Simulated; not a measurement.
**CH3I (methyl iodide), step by step**

Wanted: a series of 20 runs (HF/STO-3G, UHF/STO-3G, HF/3-21G, UHF/3-21G, PBE/def2-SVP, UPBE/def2-SVP, B3LYP-D4/def2-TZVP, wB97X-V/def2-TZVP, and more) of CH3I. 

The results are computed with an electronic-structure code.

**Experimental background.**

The most precise values here come from optical frequency comb Fourier transform spectroscopy of the vapour in a multipass cell at 296 K. A fit to the ν₄ band, the degenerate asymmetric C–H stretch, places its origin at 3060.07846 ± 0.00003 cm⁻¹ [1]. The hot band ν₃+ν₄−ν₃ has its origin at 3062.04686 ± 0.00005 cm⁻¹ [1]; it starts from a molecule already excited in ν₃, the C–I stretch, and so is not a fundamental. The same fits give A = 5.144014 ± 0.000002 and B = 0.25033919 ± 0.00000003 cm⁻¹ for the v₄ = 1 state, and A = 5.147074 ± 0.000009 and B = 0.24852518 ± 0.00000002 cm⁻¹ for v₃ = v₄ = 1 [1]. These are constants of vibrationally excited states; for the ground state, a reference work gives B₀ = 0.250217 cm⁻¹ [3], and the 7501.31 MHz of another [2] is the same value in other units. The symmetric stretch ν₁ is centred at 2971 cm⁻¹ in the comb spectrum [1], against a compiled 2953.2 cm⁻¹ [3]; Fermi resonance with 2ν₅, and the way it is allowed for, may explain the difference. The other compiled fundamentals are ν₂ = 1250.8, ν₃ = 533.2, ν₅ = 1438.2 and ν₆ = 882.7 cm⁻¹, with ν₄ at 3060.3 cm⁻¹ [3].

The remaining values are taken from reference works and are not offered as fine tests. The C–H bond length is listed as 1.100 ± 0.01 Å, a dated value that is probably too long, and the C–I length as 2.140 ± 0.005 Å, both from spectroscopy [4]; another reference work gives 2.132 Å for C–I [5]. The dipole moment is given as 1.62 D [7] and, in an older value, as 1.59 D [6]. An older mean polarisability is 7.29 × 10⁻²⁴ cm³ [13]. The first ionisation energy is listed as 9.538 eV [3], and photoelectron values are 9.54 eV (vertical, e orbital) and 9.55 eV (adiabatic, to the ²E₃/₂ cation) [8]; the order of the last two is not significant at this precision. The A–X absorption continuum peaks at 38600 cm⁻¹ [3]. The C–I bond strength is 239 kJ/mol [11], or about 2.5 eV, while an old thermochemical value of 2.33 eV [3] appears too low. Relative to a static calculation without spin–orbit coupling, the C–H stretching fundamentals lie roughly 4 % below the harmonic wavenumbers, and spin–orbit coupling lowers both the first ionisation energy and the C–I dissociation energy by roughly 0.3 eV, the latter being lowered by a further 0.2 eV or so by zero-point motion. The gas-phase enthalpy of formation is 14.4 kJ/mol [10] and the proton affinity 691.7 kJ/mol [9]. The ¹²⁷I quadrupole coupling constant in the gas is −1934 MHz, and −1929 MHz in the deuterated species [12].

Sources

[1] "Line Positions and Intensities of the {\nu}$_4$ Band of Methyl Iodide Using Mid-Infrared Optical Frequency Comb Fourier Transform Spectroscopy" (2020, arXiv:2007.03718)
[2] a printed reference work, on rotational energy levels of symmetric rotor molecules
[3] a printed reference work, on electronic states and constants of methyl halide molecules
[4] a printed reference work, on bond lengths and angles of small carbon compounds
[5] a printed reference work, on hydrolysis kinetics and structure of acyl halides
[6] a printed reference work, on direct reactions of metals with organic halides
[7] a printed reference work, on permittivity and dipole moments of gases
[8] a printed reference work, on ionization energies of small gas-phase molecules
[9] a printed reference work, on gas-phase proton affinities of small molecules
[10] a printed reference work, on standard thermodynamic properties of chemical substances
[11] a printed reference work, on naming, properties and preparation of alkyl halides
[12] a printed reference work, on iodine nuclear quadrupole resonance frequencies and coupling constants
[13] a printed reference work, on dielectric and polar properties of organic molecules

This is context; the session makes no direct comparison.

### 1 The system as given

The species is CH3I (5 atoms), meant as a singlet with charge 0. SMILES: `CI`. Geometry: relaxed at PBE0-D4/def2-TZVP. The run starts from this shape.

Bond lengths: C1–I2 2.129 Å, C1–H3 1.086 Å, C1–H4 1.086 Å, C1–H5 1.086 Å. Angles: I2–C1–H3 107.7°, I2–C1–H4 107.7°, I2–C1–H5 107.7°, H3–C1–H4 111.2°, H3–C1–H5 111.2°, H4–C1–H5 111.2°.

### 2 A geometry optimisation at HF/STO-3G (run 1)

Contents of input.yaml:

```yaml
crystal:
  periodic: [false, false, false]
  atoms:
    - {symbol: C, position_ang: [-0.044100, -0.162730, 0.153180]}
    - {symbol: I, position_ang: [0.368060, 1.358130, -1.278460]}
    - {symbol: H, position_ang: [0.760650, -0.889590, 0.103440]}
    - {symbol: H, position_ang: [-0.088230, 0.307420, 1.130650]}
    - {symbol: H, position_ang: [-0.996380, -0.613220, -0.108810]}
basis:
  gaussian:
    orbitals: STO-3G
hamiltonian:
  xc: hf
relax:
  f_tol: 0.002
output: {orbitals: {seedname: orbitals}}
```

On the command line:

```bash
dft run input.yaml --threads 1 --pin off --max-ram 3480MiB --events-out events.jsonl --progress --plain --runs-dir runs
```

Standard output:

```text
Warning: RAYON_NUM_THREADS=1 ignored (pool sized by the plan → 1); use --threads N
The last accepted step is kept in runs//last_step.txt (removed where the run ends without a failure and the disk answers)
[... 49 lines left out ...]
Total energy: -187482.09316175 eV, -6889.8398437675 hartree
[... 5 lines left out ...]
Dipole moment:    -0.069722    -0.257271     0.242180 e Å
```

Run time: 2.9 s. Hardware: 1 thread of Arm Neoverse V2, shared host; peak memory 0.091 GiB.

The path in brief:

```csv
step,energy from the first frame kept (eV),largest force (eV/Å)
1,0.0000,1.0339
2,-0.0126,0.4640
3,-0.0134,0.7553
4,-0.0225,0.3724
5,-0.0242,0.0078
6,-0.0242,0.0008
```

After the run. Bond lengths: C1–I2 2.110 Å, C1–H3 1.084 Å, C1–H4 1.084 Å, C1–H5 1.084 Å. Angles: I2–C1–H3 110.0°, I2–C1–H4 110.0°, I2–C1–H5 110.0°, H3–C1–H4 108.9°, H3–C1–H5 108.9°, H4–C1–H5 108.9°.

### 3 The harmonic vibrations at HF/STO-3G (run 2)

Contents of molecule.yaml:

```yaml
crystal:
  periodic: [false, false, false]
  atoms:
    - {symbol: C, position_ang: [-0.038546, -0.142233, 0.133891]}
    - {symbol: I, position_ang: [0.369984, 1.365229, -1.285143]}
    - {symbol: H, position_ang: [0.745263, -0.891497, 0.116130]}
    - {symbol: H, position_ang: [-0.091015, 0.287743, 1.128092]}
    - {symbol: H, position_ang: [-0.985686, -0.619232, -0.092970]}
basis:
  gaussian:
    orbitals: STO-3G
phonons:
  temperatures:
    t_min: 298.15
    t_max: 298.15
    t_step: 1
hamiltonian:
  xc: hf
```

On the command line:

```bash
dft run molecule.yaml --threads 1 --pin off --max-ram 3480MiB --events-out events.jsonl --progress --plain --runs-dir runs
```

Standard output:

```text
Warning: RAYON_NUM_THREADS=1 ignored (pool sized by the plan → 1); use --threads N
[... 107 lines left out ...]
Total energy: -187482.09316143 eV, -6889.8398437557 hartree
[... 5 lines left out ...]
Dipole moment:    -0.069722    -0.257271     0.242180 e Å
Vibrations: 713.35 1101.66 1101.67 1639.23 1812.92 1812.94 3573.31 3769.04 3769.04 cm⁻¹, zero-point energy 1.196023 eV
```

Wall time 6.3 s (1 thread of Arm Neoverse V2, shared host).

Runs 3 to 9 aren't shown in full; the table further down has their settings and results.

### 4 The harmonic vibrations at PBE/def2-SVP (core potential) (run 10)

Contents of molecule.yaml:

```yaml
crystal:
  periodic: [false, false, false]
  atoms:
    - {symbol: C, position_ang: [-0.044716, -0.165000, 0.155321]}
    - {symbol: I, position_ang: [0.374400, 1.381525, -1.300481]}
    - {symbol: H, position_ang: [0.772562, -0.904446, 0.105745]}
    - {symbol: H, position_ang: [-0.089823, 0.311610, 1.149296]}
    - {symbol: H, position_ang: [-1.012423, -0.623679, -0.109881]}
basis:
  gaussian:
    orbitals: def2-SVP
hamiltonian:
  xc: pbe
phonons:
  temperatures: {t_min: 298.15, t_max: 298.15, t_step: 1}
```

On the command line:

```bash
dft run molecule.yaml --threads 1 --pin off --max-ram 3480MiB --events-out events.jsonl --progress --plain --runs-dir runs
```

Standard output:

```text
Warning: RAYON_NUM_THREADS=1 ignored (pool sized by the plan → 1); use --threads N
[... 21 lines left out ...]
648 factors; their error is unknown
[... 15 lines left out ...]
648 factors; their error is unknown
[... 14 lines left out ...]
648 factors; their error is unknown
[... 15 lines left out ...]
648 factors; their error is unknown
[... 9 lines left out ...]
648 factors; their error is unknown
[... 5 lines left out ...]
648 factors; their error is unknown
[... 4 lines left out ...]
648 factors; their error is unknown
[... 4 lines left out ...]
648 factors; their error is unknown
[... 4 lines left out ...]
648 factors; their error is unknown
[... 4 lines left out ...]
648 factors; their error is unknown
[... 10 lines left out ...]
Dipole moment:    -0.062477    -0.230541     0.217016 e Å
Vibrations: 521.35 851.92 851.93 1212.55 1389.86 1389.87 3016.78 3150.24 3150.29 cm⁻¹, zero-point energy 0.963034 eV
```

It took 10 s on 1 thread of Arm Neoverse V2, shared host; peak memory 0.09 GiB.

Runs 11 to 19 aren't shown in full; the table further down has their settings and results.

### 5 The harmonic vibrations at SVWN5/def2-TZVP (core potential) (run 20)

Contents of molecule.yaml:

```yaml
crystal:
  periodic: [false, false, false]
  atoms:
    - {symbol: C, position_ang: [-0.043094, -0.159014, 0.149687]}
    - {symbol: I, position_ang: [0.367142, 1.354744, -1.275271]}
    - {symbol: H, position_ang: [0.767596, -0.893645, 0.101361]}
    - {symbol: H, position_ang: [-0.088100, 0.312981, 1.136818]}
    - {symbol: H, position_ang: [-1.003545, -0.615056, -0.112594]}
basis:
  gaussian:
    orbitals: def2-TZVP
magnetization:
  spin_polarized: false
hamiltonian:
  xc: {name: SVWN5}
phonons:
  temperatures: {t_min: 298.15, t_max: 298.15, t_step: 1}
```

On the command line:

```bash
dft run molecule.yaml --threads 1 --pin off --max-ram 3480MiB --events-out events.jsonl --progress --plain --runs-dir runs
```

Standard output:

```text
Warning: RAYON_NUM_THREADS=1 ignored (pool sized by the plan → 1); use --threads N
[... 19 lines left out ...]
679 factors; their error is unknown
[... 15 lines left out ...]
679 factors; their error is unknown
[... 15 lines left out ...]
679 factors; their error is unknown
[... 14 lines left out ...]
679 factors; their error is unknown
[... 10 lines left out ...]
679 factors; their error is unknown
[... 4 lines left out ...]
679 factors; their error is unknown
[... 4 lines left out ...]
679 factors; their error is unknown
[... 5 lines left out ...]
679 factors; their error is unknown
[... 4 lines left out ...]
679 factors; their error is unknown
[... 4 lines left out ...]
679 factors; their error is unknown
[... 9 lines left out ...]
Dipole moment:    -0.067865    -0.250415     0.235726 e Å
Vibrations: 555.49 855.87 855.88 1210.98 1386.07 1386.09 3008.56 3124.22 3124.24 cm⁻¹, zero-point energy 0.961336 eV
```

Wall time 14 s (1 thread of Arm Neoverse V2, shared host); peak memory 0.11 GiB.

### 6 The series

```csv
run,level,task,walk f tol,partner,energy (Eh),dipole moment (D),wall time
1,HF/STO-3G,optimise,0.002,base,-6889.839844,1.73,2.9 s
2,HF/STO-3G,frequencies,–,base,-6889.839844,1.73,6.3 s
3,UHF/STO-3G,energy,–,cation,-6889.579905,–,1.4 s
4,UHF/STO-3G,optimise,–,cation,-6889.581987,–,6.9 s
5,HF/3-21G,optimise,0.002,base,-6927.236847,1.98,4.5 s
6,HF/3-21G,frequencies,–,base,-6927.236847,1.98,10 s
7,UHF/3-21G,energy,–,cation,-6926.911793,–,1.9 s
8,UHF/3-21G,optimise,–,cation,-6926.912784,–,14 s
9,PBE/def2-SVP (core potential),optimise,0.002,base,-337.503262,1.55,5.1 s
10,PBE/def2-SVP (core potential),frequencies,–,base,-337.503262,1.55,10 s
11,UPBE/def2-SVP (core potential),energy,–,cation,-337.148805,–,18 s
12,UPBE/def2-SVP (core potential),optimise,–,cation,-337.149688,–,39 s
13,B3LYP-D4/def2-TZVP (core potential),optimise,0.002,base,-337.737540,1.72,11 s
14,B3LYP-D4/def2-TZVP (core potential),frequencies,–,base,-337.737540,1.72,24 s
15,wB97X-V/def2-TZVP (core potential),optimise,0.002,base,-337.607770,1.71,32 s
16,wB97X-V/def2-TZVP (core potential),frequencies,–,base,-337.607770,1.71,71 s
17,r2SCAN/def2-TZVP (core potential),optimise,0.002,base,-337.720918,1.80,17 s
18,r2SCAN/def2-TZVP (core potential),frequencies,–,base,-337.720918,1.80,33 s
19,SVWN5/def2-TZVP (core potential),optimise,0.002,base,-336.833294,1.68,5.1 s
20,SVWN5/def2-TZVP (core potential),frequencies,–,base,-336.833294,1.68,14 s
```

### 7 Results

```
                                                                             quantity          value
                                                run 20, SVWN5/def2-TZVP: total energy  -336.83329 Eh
                                               run 20, SVWN5/def2-TZVP: dipole moment         1.68 D
                                    run 20, SVWN5/def2-TZVP: largest force on an atom     0.001 eV/Å
                                  run 20, SVWN5/def2-TZVP: lowest harmonic wavenumber       555 cm⁻¹
                                 run 20, SVWN5/def2-TZVP: highest harmonic wavenumber      3124 cm⁻¹
                                           run 20, SVWN5/def2-TZVP: zero-point energy    92.8 kJ/mol
                        vertical ionisation energy (to the doublet cation), HF/STO-3G       7.073 eV
                         vertical ionisation energy (to the doublet cation), HF/3-21G       8.845 eV
                     vertical ionisation energy (to the doublet cation), PBE/def2-SVP       9.645 eV
   adiabatic ionisation energy (to the doublet cation, no zero-point term), HF/STO-3G       7.017 eV
    adiabatic ionisation energy (to the doublet cation, no zero-point term), HF/3-21G       8.818 eV
adiabatic ionisation energy (to the doublet cation, no zero-point term), PBE/def2-SVP       9.621 eV
```

What this shows: At HF/STO-3G: removing an electron at fixed nuclei costs 7.07 eV (682 kJ/mol). In a minimal basis such a difference can be off by several eV, whatever the method. At HF/3-21G: removing an electron at fixed nuclei costs 8.85 eV (204 kcal/mol). At PBE/def2-SVP: the vertical ionisation energy comes to 9.65 eV (222 kcal/mol). At HF/STO-3G: the adiabatic ionisation energy (to the doublet cation, no zero-point term) is 7.02 eV (162 kcal/mol). At HF/3-21G: the adiabatic ionisation energy (to the doublet cation, no zero-point term) is 8.82 eV (851 kJ/mol). Totals of different functionals can't be ranked against each other. Some runs of one species differ in core potentials or relativity; totals across that change don't compare. In runs 1, 2, 3, 4 the basis is minimal, so the values are rough. In runs 1, 2, 3, 4, 5, 6, 7, 8 relativity is left out where basis or elements ask for it. All runs together took 5.4 min, the longest 71 s.
